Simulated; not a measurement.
# KCl (Fm-3m): Wannier functions of the valence bands from a Python script

Wanted for KCl (Fm-3m): Wannier functions of the valence bands.

Computed with an electronic-structure code through its Python package. Level of theory: DFT PBE, plane waves, PAW.

**What was measured.**

From a printed reference work, monograph, for a bulk crystal of KCl: band gap 8.68 eV.

The results are compared with them further down.

## (1) The system

Symmetry: Fm-3m, No. 225, cubic system. The conventional cell has a = 6.293 Å, b = 6.293 Å, c = 6.293 Å, α = 90.00°, β = 90.00°, γ = 90.00°. K (site symmetry m-3m) has 6 Cl at 3.15 Å as nearest neighbours. Around Cl (site symmetry m-3m) lie 6 K at 3.15 Å.

The script holds or builds the structure itself.

## (2) The script

File wannier_kcl.py:

```python
# -*- coding: utf-8 -*-
from pathlib import Path
import warnings

import dft as az
import numpy as np
import tomllib

warnings.simplefilter('ignore', az.DeckWarning)

vectors = np.array([
    [0.0, 3.14647, 3.14647],
    [3.14647, 0.0, 3.14647],
    [3.14647, 3.14647, 0.0],
])
system = (
    az.Lattice.of(vectors)
    .atom('K', (0.0, 0.0, 0.0))
    .atom('Cl', (0.5, 0.5, 0.5))
)

calc = (
    system.calculation()
    .functional('PBE')
    .kpoints(5, 5, 5)
    .occupations('fixed')
    .wannier(mesh=(4, 4, 4), projections=[az.TrialShell('Cl', 'p')], minimise=True)
)
result = calc.run(threads=1, runs_dir='w90')
spreads = tomllib.loads(Path(result.output_folder, 'results', 'wannier.spreads.toml').read_text())
print('converged:', spreads['converged'], 'in', spreads['n_iter'], 'steps; least projectability', round(spreads['least_projectability'], 3))
print('invariant, diagonal, off-diagonal spread (A^2):', *(round(spreads[k], 4) for k in ('omega_i_ang2', 'omega_d_ang2', 'omega_od_ang2')))
for function in spreads['wannier']:
    print('centre', [round(v, 3) for v in function['r']], 'spread', round(function['spread'], 4))
```

## (3) The input behind the calls

The package turns the script's settings into the engine's input:

```yaml
crystal:
  lattice:
    - [0.0, 3.14647, 3.14647]
    - [3.14647, 0.0, 3.14647]
    - [3.14647, 3.14647, 0.0]
  atoms:
    - { symbol: K, position: [0.0, 0.0, 0.0] }
    - { symbol: Cl, position: [0.5, 0.5, 0.5] }
kpoints:
  mp_grid:
    grid: [5, 5, 5]
hamiltonian:
  xc: pbe
scf:
  occupations:
    method: fixed
output:
  wannier:
    kmesh: [4, 4, 4]
    projections:
      - { species: Cl, l: p }
    minimise: true
```

## (4) Launch

Started as:

```
python wannier_kcl.py
```

Standard output:

```text
converged: True in 22 steps; least projectability 0.981
invariant, diagonal, off-diagonal spread (A^2): 4.1861 0.0 0.0139
centre [3.146, 3.146, 3.146] spread 1.4
centre [3.146, 3.146, 3.146] spread 1.4
centre [3.146, 3.146, 3.146] spread 1.4
```

Run time: 1.4 s. Hardware: 1 thread of Intel Xeon Platinum 8488C (Sapphire Rapids), shared host; peak memory 0.36 GiB.

## (5) The run's own record

The report of the run holds:

```
                                                                  item        value
                                                     SCF cycles in all            6
                                                       k-points solved           10
                                                           plane waves         1243
                                                                 bands           12
                                                     valence electrons           16
                                                      free energy (eV)  -2621.22006
                                                      Fermi level (eV)        0.854
lowest empty less highest filled level on the mesh, by band count (eV)        5.189
```

## (6) Results

| quantity | value |
| --- | --- |
| free energy | -2621.2201 eV (-1310.6100 eV/atom) |
| gap on the mesh | 5.19 eV |
| invariant spread of the Wannier set | 4.1861 Å² |

What this shows: On the mesh the gap is 5.19 eV; the true edges may lie between its points. Measured gap of KCl: 8.68 eV (a printed reference work, monograph). This calculation gives 5.19 eV (-40.2 %). Semilocal functionals underestimate gaps, which is the main cause of such a shortfall; excitons and temperature, left out, lower measured gaps and so can't explain it.
